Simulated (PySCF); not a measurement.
# H4Si: levels of theory, part 2 of 2

The task, for H4Si: compare levels of theory; the runs are relaxation and vibrations and intensities.

PySCF 2.14.0; relaxation, HF, aug-cc-pvtz, and further levels as typed in the inputs. The steps go on from the part before.

## Step 4: Relaxation: relaxation, pbe, aug-cc-pvtz

run.py

```python
from pyscf import gto, dft
from pyscf.geomopt.geometric_solver import optimize
mol = gto.M(atom="mol.xyz", basis="aug-cc-pvtz", verbose=4)
mf = dft.RKS(mol, xc="pbe").density_fit().run(conv_tol=1e-9)
m = optimize(mf, maxsteps=60)
print("optimised structure (A):")
for k in range(m.natm): print(m.atom_symbol(k), *(f"{x:.8f}" for x in m.atom_coords(unit="A")[k]))
```

Run with:

```sh
python run.py
```

Output:

```text
[INPUT] num. atoms = 5
[INPUT] num. electrons = 18
[INPUT] charge = 0
[INPUT] spin (= nelec alpha-beta = 2S) = 0
[INPUT] symmetry False subgroup None
[INPUT] Mole.unit = angstrom
[INPUT] Symbol           X                Y                Z      unit          X                Y                Z       unit  Magmom
[INPUT]  1 Si     0.000000000000   0.000000000000   0.000000000000 AA    0.000000000000   0.000000000000   0.000000000000 Bohr   0.0
[INPUT]  2 H      0.855000000000   0.855000000000   0.855000000000 AA    1.615715836503   1.615715836503   1.615715836503 Bohr   0.0
[INPUT]  3 H     -0.855000000000  -0.855000000000   0.855000000000 AA   -1.615715836503  -1.615715836503   1.615715836503 Bohr   0.0
[INPUT]  4 H     -0.855000000000   0.855000000000  -0.855000000000 AA   -1.615715836503   1.615715836503  -1.615715836503 Bohr   0.0
[INPUT]  5 H      0.855000000000  -0.855000000000  -0.855000000000 AA    1.615715836503  -1.615715836503  -1.615715836503 Bohr   0.0

nuclear repulsion = 21.3236354065482
number of shells = 49
number of NR pGTOs = 175
number of NR cGTOs = 142
basis = aug-cc-pvtz
ecp = {}

******** <class 'pyscf.df.df_jk.DFRKS'> ********
method = DFRKS
initial guess = minao
damping factor = 0
level_shift factor = 0
DIIS = <class 'pyscf.scf.diis.CDIIS'>
diis_start_cycle = 1
diis_space = 8
diis_damp = 0
SCF conv_tol = 1e-09
SCF conv_tol_grad = None
SCF max_cycles = 50
direct_scf = False
XC library pyscf.dft.libxc version 7.0.0
    S. Lehtola, C. Steigemann, M. J.T. Oliveira, and M. A.L. Marques.,  SoftwareX 7, 1–5 (2018)
XC functionals = pbe
    J. P. Perdew, K. Burke, and M. Ernzerhof.,  Phys. Rev. Lett. 77, 3865 (1996)
    J. P. Perdew, K. Burke, and M. Ernzerhof.,  Phys. Rev. Lett. 78, 1396 (1997)
    J. P. Perdew, K. Burke, and M. Ernzerhof.,  Phys. Rev. Lett. 77, 3865 (1996)
    J. P. Perdew, K. Burke, and M. Ernzerhof.,  Phys. Rev. Lett. 78, 1396 (1997)
radial grids:
    Treutler-Ahlrichs [JCP 102, 346 (1995); DOI:10.1063/1.469408] (M4) radial grids

becke partition: Becke, JCP 88, 2547 (1988); DOI:10.1063/1.454033
pruning grids: <function nwchem_prune at 0x79b578d83100>
grids dens level: 3
symmetrized grids: False
atomic radii adjust function: <function treutler_atomic_radii_adjust at 0x79b578da80e0>
small_rho_cutoff = 0
Set gradient conv threshold to 3.16228e-05
Initial guess from minao.
tot grids = 58416
init E= -291.482937687119
  HOMO = -0.355090036486173  LUMO = -0.0274320899611693  gap/eV = 8.91603
cycle= 1 E= -291.718565020899  delta_E= -0.236  |g|= 0.137  |ddm|= 2.02
  HOMO = -0.297740609844531  LUMO = -0.0118393883906638  gap/eV = 7.77977
cycle= 2 E= -291.722543662822  delta_E= -0.00398  |g|= 0.0506  |ddm|= 0.225
  HOMO = -0.313502453073593  LUMO = -0.0166293541793046  gap/eV = 8.07833
cycle= 3 E= -291.723129914449  delta_E= -0.000586  |g|= 0.00215  |ddm|= 0.102
  HOMO = -0.313171662883098  LUMO = -0.0165190173799328  gap/eV = 8.07233
cycle= 4 E= -291.723130905654  delta_E= -9.91e-07  |g|= 0.00159  |ddm|= 0.00462
  HOMO = -0.313362782794627  LUMO = -0.0165793650634214  gap/eV = 8.07589
cycle= 5 E= -291.723131698487  delta_E= -7.93e-07  |g|= 0.000175  |ddm|= 0.00134
  HOMO = -0.313299326409991  LUMO = -0.0165602898312933  gap/eV = 8.07468
cycle= 6 E= -291.723131707594  delta_E= -9.11e-09  |g|= 2.2e-06  |ddm|= 0.000284
  HOMO = -0.313299941150649  LUMO = -0.0165607858532848  gap/eV = 8.07468
cycle= 7 E= -291.7231317076  delta_E= -6.54e-12  |g|= 1.14e-07  |ddm|= 1.35e-05
  HOMO = -0.31329987490167  LUMO = -0.016560756074659  gap/eV = 8.07468
Extra cycle  E= -291.723131707597  delta_E= 3.24e-12  |g|= 8.35e-08  |ddm|= 1.57e-07
converged SCF energy = -291.723131707597
Create scanner for <class 'pyscf.df.grad.rks.Gradients'>
Create scanner for <class 'pyscf.df.df_jk.DFRKS'>

Geometry optimization cycle 1
Cartesian coordinates (Angstrom)
 Atom        New coordinates             dX        dY        dZ
  Si   0.000000   0.000000   0.000000    0.000000  0.000000  0.000000
   H   0.855000   0.855000   0.855000    0.000000  0.000000  0.000000
   H  -0.855000  -0.855000   0.855000    0.000000  0.000000  0.000000
   H  -0.855000   0.855000  -0.855000    0.000000  0.000000  0.000000
   H   0.855000  -0.855000  -0.855000    0.000000  0.000000  0.000000

WARN: Mole.unit (angstrom) is changed to Bohr

New geometry
   1 Si     0.000000000000   0.000000000000   0.000000000000 AA    0.000000000000   0.000000000000   0.000000000000 Bohr
   2 H      0.855000000000   0.855000000000   0.855000000000 AA    1.615715836503   1.615715836503   1.615715836503 Bohr
   3 H     -0.855000000000  -0.855000000000   0.855000000000 AA   -1.615715836503  -1.615715836503   1.615715836503 Bohr
   4 H     -0.855000000000   0.855000000000  -0.855000000000 AA   -1.615715836503   1.615715836503  -1.615715836503 Bohr
   5 H      0.855000000000  -0.855000000000  -0.855000000000 AA    1.615715836503  -1.615715836503  -1.615715836503 Bohr

******** <class 'pyscf.scf.hf.DFRKS_Scanner'> ********
method = DFRKS_Scanner
initial guess = minao
damping factor = 0
level_shift factor = 0
DIIS = <class 'pyscf.scf.diis.CDIIS'>
diis_start_cycle = 1
diis_space = 8
diis_damp = 0
SCF conv_tol = 1e-09
SCF conv_tol_grad = None
SCF max_cycles = 50
direct_scf = False
XC library pyscf.dft.libxc version 7.0.0
    S. Lehtola, C. Steigemann, M. J.T. Oliveira, and M. A.L. Marques.,  SoftwareX 7, 1–5 (2018)
XC functionals = pbe
    J. P. Perdew, K. Burke, and M. Ernzerhof.,  Phys. Rev. Lett. 77, 3865 (1996)
    J. P. Perdew, K. Burke, and M. Ernzerhof.,  Phys. Rev. Lett. 78, 1396 (1997)
    J. P. Perdew, K. Burke, and M. Ernzerhof.,  Phys. Rev. Lett. 77, 3865 (1996)
    J. P. Perdew, K. Burke, and M. Ernzerhof.,  Phys. Rev. Lett. 78, 1396 (1997)
radial grids:
    Treutler-Ahlrichs [JCP 102, 346 (1995); DOI:10.1063/1.469408] (M4) radial grids

becke partition: Becke, JCP 88, 2547 (1988); DOI:10.1063/1.454033
pruning grids: <function nwchem_prune at 0x79b578d83100>
grids dens level: 3
symmetrized grids: False
atomic radii adjust function: <function treutler_atomic_radii_adjust at 0x79b578da80e0>
small_rho_cutoff = 0
Set gradient conv threshold to 3.16228e-05
tot grids = 58416
init E= -291.723131707597
  HOMO = -0.313299903218098  LUMO = -0.0165607648867727  gap/eV = 8.07468
cycle= 1 E= -291.723131707598  delta_E= -1.42e-12  |g|= 7.73e-08  |ddm|= 1.47e-07
  HOMO = -0.31329988301422  LUMO = -0.0165607585498062  gap/eV = 8.07468
Extra cycle  E= -291.723131707596  delta_E= 2.33e-12  |g|= 7.47e-08  |ddm|= 1.34e-07
converged SCF energy = -291.723131707596

******** <class 'pyscf.grad.rhf.Gradients_Scanner'> for <class 'pyscf.scf.hf.DFRKS_Scanner'> ********
unit = Eh/Bohr
grid_response = False
--------------- DFRKS_Scanner gradients ---------------
         x                y                z
0 Si    -0.0000000000    -0.0000000000    -0.0000000000
1 H    -0.0030010397    -0.0030010397    -0.0030010397
2 H     0.0030010397     0.0030010397    -0.0030010397
3 H     0.0030010397    -0.0030010397     0.0030010397
4 H    -0.0030010397     0.0030010397     0.0030010397
----------------------------------------------
cycle 1: E = -291.723131708  dE = -291.723  norm(grad) = 0.0103959

Geometry optimization cycle 2
Cartesian coordinates (Angstrom)
 Atom        New coordinates             dX        dY        dZ
  Si   0.000000   0.000000   0.000000    0.000000  0.000000  0.000000
   H   0.863957   0.863957   0.863957    0.008957  0.008957  0.008957
   H  -0.863957  -0.863957   0.863957   -0.008957 -0.008957  0.008957
   H  -0.863957   0.863957  -0.863957   -0.008957  0.008957 -0.008957
   H   0.863957  -0.863957  -0.863957    0.008957 -0.008957 -0.008957
New geometry
   1 Si     0.000000000000   0.000000000001   0.000000000001 AA    0.000000000000   0.000000000001   0.000000000002 Bohr
   2 H      0.863956796492   0.863956796493   0.863956796493 AA    1.632641728827   1.632641728829   1.632641728829 Bohr
   3 H     -0.863956796492  -0.863956796492   0.863956796493 AA   -1.632641728827  -1.632641728826   1.632641728829 Bohr
   4 H     -0.863956796492   0.863956796493  -0.863956796492 AA   -1.632641728827   1.632641728828  -1.632641728826 Bohr
   5 H      0.863956796492  -0.863956796492  -0.863956796492 AA    1.632641728827  -1.632641728826  -1.632641728826 Bohr

******** <class 'pyscf.scf.hf.DFRKS_Scanner'> ********
method = DFRKS_Scanner
initial guess = minao
damping factor = 0
level_shift factor = 0
DIIS = <class 'pyscf.scf.diis.CDIIS'>
diis_start_cycle = 1
diis_space = 8
diis_damp = 0
SCF conv_tol = 1e-09
SCF conv_tol_grad = None
SCF max_cycles = 50
direct_scf = False
XC library pyscf.dft.libxc version 7.0.0
    S. Lehtola, C. Steigemann, M. J.T. Oliveira, and M. A.L. Marques.,  SoftwareX 7, 1–5 (2018)
XC functionals = pbe
    J. P. Perdew, K. Burke, and M. Ernzerhof.,  Phys. Rev. Lett. 77, 3865 (1996)
    J. P. Perdew, K. Burke, and M. Ernzerhof.,  Phys. Rev. Lett. 78, 1396 (1997)
    J. P. Perdew, K. Burke, and M. Ernzerhof.,  Phys. Rev. Lett. 77, 3865 (1996)
    J. P. Perdew, K. Burke, and M. Ernzerhof.,  Phys. Rev. Lett. 78, 1396 (1997)
radial grids:
    Treutler-Ahlrichs [JCP 102, 346 (1995); DOI:10.1063/1.469408] (M4) radial grids

becke partition: Becke, JCP 88, 2547 (1988); DOI:10.1063/1.454033
pruning grids: <function nwchem_prune at 0x79b578d83100>
grids dens level: 3
symmetrized grids: False
atomic radii adjust function: <function treutler_atomic_radii_adjust at 0x79b578da80e0>
small_rho_cutoff = 0
Set gradient conv threshold to 3.16228e-05
tot grids = 58416
init E= -291.7115132886
  HOMO = -0.32206767918049  LUMO = -0.0236786418213111  gap/eV = 8.11958
cycle= 1 E= -291.72336650201  delta_E= -0.0119  |g|= 0.0108  |ddm|= 0.145
  HOMO = -0.3101307948019  LUMO = -0.0170979934747972  gap/eV = 7.97383
cycle= 2 E= -291.723383611669  delta_E= -1.71e-05  |g|= 0.00967  |ddm|= 0.0211
  HOMO = -0.312062540790912  LUMO = -0.0177642667023772  gap/eV = 8.00826
cycle= 3 E= -291.723419997414  delta_E= -3.64e-05  |g|= 0.00172  |ddm|= 0.00851
  HOMO = -0.31222119138761  LUMO = -0.0178352987271975  gap/eV = 8.01065
cycle= 4 E= -291.723420313345  delta_E= -3.16e-07  |g|= 6.82e-05  |ddm|= 0.00273
  HOMO = -0.312254182015833  LUMO = -0.0178564065994049  gap/eV = 8.01097
cycle= 5 E= -291.723420315127  delta_E= -1.78e-09  |g|= 8.97e-06  |ddm|= 8.85e-05
  HOMO = -0.312252410630452  LUMO = -0.0178563315946914  gap/eV = 8.01093
cycle= 6 E= -291.72342031516  delta_E= -3.3e-11  |g|= 2.77e-07  |ddm|= 1.27e-05
  HOMO = -0.312252501243536  LUMO = -0.0178563893631285  gap/eV = 8.01093
Extra cycle  E= -291.723420315158  delta_E= 2.44e-12  |g|= 1.28e-07  |ddm|= 5.48e-07
converged SCF energy = -291.723420315158

******** <class 'pyscf.grad.rhf.Gradients_Scanner'> for <class 'pyscf.scf.hf.DFRKS_Scanner'> ********
unit = Eh/Bohr
grid_response = False
--------------- DFRKS_Scanner gradients ---------------
         x                y                z
0 Si     0.0000000000    -0.0000000000    -0.0000000000
1 H     0.0001253077     0.0001253077     0.0001253077
2 H    -0.0001253077    -0.0001253077     0.0001253077
3 H    -0.0001253077     0.0001253077    -0.0001253077
4 H     0.0001253077    -0.0001253077    -0.0001253077
----------------------------------------------
cycle 2: E = -291.723420315  dE = -0.000288608  norm(grad) = 0.000434079

Geometry optimization cycle 3
Cartesian coordinates (Angstrom)
 Atom        New coordinates             dX        dY        dZ
  Si  -0.000000   0.000000   0.000000   -0.000000  0.000000  0.000000
   H   0.863598   0.863598   0.863598   -0.000359 -0.000359 -0.000359
   H  -0.863598  -0.863598   0.863598    0.000359  0.000359 -0.000359
   H  -0.863598   0.863598  -0.863598    0.000359 -0.000359  0.000359
   H   0.863598  -0.863598  -0.863598   -0.000359  0.000359  0.000359
New geometry
   1 Si    -0.000000000001   0.000000000001   0.000000000002 AA   -0.000000000002   0.000000000002   0.000000000003 Bohr
   2 H      0.863597797424   0.863597797426   0.863597797427 AA    1.631963318910   1.631963318914   1.631963318914 Bohr
   3 H     -0.863597797426  -0.863597797424   0.863597797427 AA   -1.631963318912  -1.631963318909   1.631963318914 Bohr
   4 H     -0.863597797426   0.863597797426  -0.863597797424 AA   -1.631963318913   1.631963318913  -1.631963318909 Bohr
   5 H      0.863597797425  -0.863597797424  -0.863597797424 AA    1.631963318910  -1.631963318909  -1.631963318908 Bohr

******** <class 'pyscf.scf.hf.DFRKS_Scanner'> ********
method = DFRKS_Scanner
initial guess = minao
damping factor = 0
level_shift factor = 0
DIIS = <class 'pyscf.scf.diis.CDIIS'>
diis_start_cycle = 1
diis_space = 8
diis_damp = 0
SCF conv_tol = 1e-09
SCF conv_tol_grad = None
SCF max_cycles = 50
direct_scf = False
XC library pyscf.dft.libxc version 7.0.0
    S. Lehtola, C. Steigemann, M. J.T. Oliveira, and M. A.L. Marques.,  SoftwareX 7, 1–5 (2018)
XC functionals = pbe
    J. P. Perdew, K. Burke, and M. Ernzerhof.,  Phys. Rev. Lett. 77, 3865 (1996)
    J. P. Perdew, K. Burke, and M. Ernzerhof.,  Phys. Rev. Lett. 78, 1396 (1997)
    J. P. Perdew, K. Burke, and M. Ernzerhof.,  Phys. Rev. Lett. 77, 3865 (1996)
    J. P. Perdew, K. Burke, and M. Ernzerhof.,  Phys. Rev. Lett. 78, 1396 (1997)
radial grids:
    Treutler-Ahlrichs [JCP 102, 346 (1995); DOI:10.1063/1.469408] (M4) radial grids

becke partition: Becke, JCP 88, 2547 (1988); DOI:10.1063/1.454033
pruning grids: <function nwchem_prune at 0x79b578d83100>
grids dens level: 3
symmetrized grids: False
atomic radii adjust function: <function treutler_atomic_radii_adjust at 0x79b578da80e0>
small_rho_cutoff = 0
Set gradient conv threshold to 3.16228e-05
tot grids = 58416
init E= -291.723862957262
  HOMO = -0.311917371261393  LUMO = -0.0175793560000255  gap/eV = 8.00935
cycle= 1 E= -291.723420756111  delta_E= 0.000442  |g|= 0.000414  |ddm|= 0.00546
  HOMO = -0.312375609166655  LUMO = -0.0178311555623463  gap/eV = 8.01496
cycle= 2 E= -291.72342078162  delta_E= -2.55e-08  |g|= 0.000366  |ddm|= 0.000812
  HOMO = -0.312301469456013  LUMO = -0.0178055285833949  gap/eV = 8.01364
cycle= 3 E= -291.723420833861  delta_E= -5.22e-08  |g|= 6.76e-05  |ddm|= 0.000326
  HOMO = -0.312295682988058  LUMO = -0.0178028927952525  gap/eV = 8.01356
cycle= 4 E= -291.723420834359  delta_E= -4.98e-10  |g|= 2.78e-06  |ddm|= 0.000106
  HOMO = -0.312293923549692  LUMO = -0.0178019028797625  gap/eV = 8.01354
Extra cycle  E= -291.723420834358  delta_E= 1.53e-12  |g|= 2.63e-06  |ddm|= 5.26e-06
converged SCF energy = -291.723420834358

******** <class 'pyscf.grad.rhf.Gradients_Scanner'> for <class 'pyscf.scf.hf.DFRKS_Scanner'> ********
unit = Eh/Bohr
grid_response = False
--------------- DFRKS_Scanner gradients ---------------
         x                y                z
0 Si    -0.0000000000     0.0000000000     0.0000000000
1 H     0.0000042028     0.0000042028     0.0000042028
2 H    -0.0000042028    -0.0000042028     0.0000042028
3 H    -0.0000042028     0.0000042028    -0.0000042028
4 H     0.0000042028    -0.0000042028    -0.0000042028
----------------------------------------------
cycle 3: E = -291.723420834  dE = -5.192e-07  norm(grad) = 1.45589e-05
optimised structure (A):
Si -0.00000000 0.00000000 0.00000000
H 0.86359780 0.86359780 0.86359780
H -0.86359780 -0.86359780 0.86359780
H -0.86359780 0.86359780 -0.86359780
H 0.86359780 -0.86359780 -0.86359780
```

Wall time 11 s (2 threads of Intel Xeon 6975P-C (Granite Rapids), shared host).

## Step 5: Vibrations and intensities: vibrations and intensities, pbe, aug-cc-pvtz

It takes the final geometry of step 4.

run.py

```python
from pyscf import gto, dft
from pyscf.hessian import thermo
import numpy as np
mol = gto.M(atom="mol.xyz", basis="aug-cc-pvtz", verbose=4)
mf = dft.RKS(mol, xc="pbe").density_fit().run(conv_tol=1e-9)
mol.verbose = 0; x = mol.atom_coords(); n = x.size; h = np.zeros((n, n + 3))
def point(d):  # for finite differences of the forces
    m = mol.set_geom_(x + d.reshape(-1, 3), unit="Bohr", inplace=False); s = dft.RKS(m, xc="pbe").density_fit()
    s.grids.level = 4
    s.run(mf.make_rdm1(), conv_tol=1e-10); g = s.nuc_grad_method(); g.grid_response = True
    return np.append(g.kernel(), s.dip_moment(unit="AU", verbose=0))
for k in range(n): d = np.zeros(n); d[k] = 0.01; h[k] = (point(d) - point(-d)) / 0.02
H = (h[:, :n] + h[:, :n].T) / 2
f = thermo.harmonic_analysis(mol, H.reshape(mol.natm, 3, mol.natm, 3).transpose(0, 2, 1, 3))
print("harmonic vibrations: frequency (1/cm), infrared intensity (km/mol)")
for w, q in zip(f["freq_wavenumber"], f["norm_mode"]): t = q.ravel() @ h[:, n:]; print(f"  {w.real - w.imag:9.2f} {974.88 * t @ t:9.2f}")
```

Run with:

```sh
python run.py
```

Output:

```text
[INPUT] num. atoms = 5
[INPUT] num. electrons = 18
[INPUT] charge = 0
[INPUT] spin (= nelec alpha-beta = 2S) = 0
[INPUT] symmetry False subgroup None
[INPUT] Mole.unit = angstrom
[INPUT] Symbol           X                Y                Z      unit          X                Y                Z       unit  Magmom
[INPUT]  1 Si     0.000000000000   0.000000000000   0.000000000000 AA    0.000000000000   0.000000000000   0.000000000000 Bohr   0.0
[INPUT]  2 H      0.863597800000   0.863597800000   0.863597800000 AA    1.631963323777   1.631963323777   1.631963323777 Bohr   0.0
[INPUT]  3 H     -0.863597800000  -0.863597800000   0.863597800000 AA   -1.631963323777  -1.631963323777   1.631963323777 Bohr   0.0
[INPUT]  4 H     -0.863597800000   0.863597800000  -0.863597800000 AA   -1.631963323777   1.631963323777  -1.631963323777 Bohr   0.0
[INPUT]  5 H      0.863597800000  -0.863597800000  -0.863597800000 AA    1.631963323777  -1.631963323777  -1.631963323777 Bohr   0.0

nuclear repulsion = 21.1113417294471
number of shells = 49
number of NR pGTOs = 175
number of NR cGTOs = 142
basis = aug-cc-pvtz
ecp = {}

******** <class 'pyscf.df.df_jk.DFRKS'> ********
method = DFRKS
initial guess = minao
damping factor = 0
level_shift factor = 0
DIIS = <class 'pyscf.scf.diis.CDIIS'>
diis_start_cycle = 1
diis_space = 8
diis_damp = 0
SCF conv_tol = 1e-09
SCF conv_tol_grad = None
SCF max_cycles = 50
direct_scf = False
XC library pyscf.dft.libxc version 7.0.0
    S. Lehtola, C. Steigemann, M. J.T. Oliveira, and M. A.L. Marques.,  SoftwareX 7, 1–5 (2018)
XC functionals = pbe
    J. P. Perdew, K. Burke, and M. Ernzerhof.,  Phys. Rev. Lett. 77, 3865 (1996)
    J. P. Perdew, K. Burke, and M. Ernzerhof.,  Phys. Rev. Lett. 78, 1396 (1997)
    J. P. Perdew, K. Burke, and M. Ernzerhof.,  Phys. Rev. Lett. 77, 3865 (1996)
    J. P. Perdew, K. Burke, and M. Ernzerhof.,  Phys. Rev. Lett. 78, 1396 (1997)
radial grids:
    Treutler-Ahlrichs [JCP 102, 346 (1995); DOI:10.1063/1.469408] (M4) radial grids

becke partition: Becke, JCP 88, 2547 (1988); DOI:10.1063/1.454033
pruning grids: <function nwchem_prune at 0x7e86b97931a0>
grids dens level: 3
symmetrized grids: False
atomic radii adjust function: <function treutler_atomic_radii_adjust at 0x7e86b97cc180>
small_rho_cutoff = 0
Set gradient conv threshold to 3.16228e-05
[... 1 set-up line as earlier in the session ...]
tot grids = 58416
init E= -291.469471030869
  HOMO = -0.351935983947621  LUMO = -0.0285097237921445  gap/eV = 8.80088
cycle= 1 E= -291.7191371251  delta_E= -0.25  |g|= 0.136  |ddm|= 1.97
  HOMO = -0.29785709991796  LUMO = -0.0132626293184614  gap/eV = 7.74421
cycle= 2 E= -291.722877763868  delta_E= -0.00374  |g|= 0.0521  |ddm|= 0.226
  HOMO = -0.312042835142827  LUMO = -0.0177251816363899  gap/eV = 8.00879
cycle= 3 E= -291.723420367081  delta_E= -0.000543  |g|= 0.0021  |ddm|= 0.0995
  HOMO = -0.312488605861517  LUMO = -0.01786377166599  gap/eV = 8.01715
cycle= 4 E= -291.723420746467  delta_E= -3.79e-07  |g|= 0.000523  |ddm|= 0.00444
  HOMO = -0.312279917103318  LUMO = -0.0177966615738701  gap/eV = 8.01330
cycle= 5 E= -291.723420826704  delta_E= -8.02e-08  |g|= 0.000152  |ddm|= 0.000724
  HOMO = -0.312294614598025  LUMO = -0.0178018825518773  gap/eV = 8.01356
cycle= 6 E= -291.723420834346  delta_E= -7.64e-09  |g|= 5.39e-06  |ddm|= 0.000133
  HOMO = -0.312294472064922  LUMO = -0.0178020796581801  gap/eV = 8.01355
cycle= 7 E= -291.723420834356  delta_E= -1.03e-11  |g|= 9.9e-08  |ddm|= 1.19e-05
  HOMO = -0.312294419696238  LUMO = -0.0178020556539558  gap/eV = 8.01355
Extra cycle  E= -291.723420834359  delta_E= -2.73e-12  |g|= 6.25e-08  |ddm|= 1.35e-07
converged SCF energy = -291.723420834359
harmonic vibrations: frequency (1/cm), infrared intensity (km/mol)
     864.84    105.00
     864.84    105.00
     864.84    105.00
     939.03      0.00
     939.03      0.00
    2166.28      0.00
    2181.83     95.81
    2181.83     95.81
    2181.83     95.81
```

Run time: 2.7 min. Hardware: 2 threads of Intel Xeon 6975P-C (Granite Rapids), shared host.

Harmonic frequencies from the force constants, with isotope-averaged masses (PySCF's default) and rigid motions projected out (i: imaginary):

| mode | cm⁻¹ | IR (km/mol) |
| --- | --- | --- |
| 1 | 865 | 105.0 |
| 2 | 865 | 105.0 |
| 3 | 865 | 105.0 |
| 4 | 939 | 0.0 |
| 5 | 939 | 0.0 |
| 6 | 2166 | 0.0 |
| 7 | 2182 | 95.8 |
| 8 | 2182 | 95.8 |
| 9 | 2182 | 95.8 |

## Step 6: Summary of results

This closing draws on all 2 parts.

```
                     quantity              value
harmonic frequencies (step 3)  1006 to 2328 cm⁻¹
   zero-point energy (step 3)           0.892 eV
harmonic frequencies (step 5)   865 to 2182 cm⁻¹
   zero-point energy (step 5)           0.817 eV
```

What this shows: In step 3 all modes are real: a minimum. In step 5 all modes are real: a minimum.
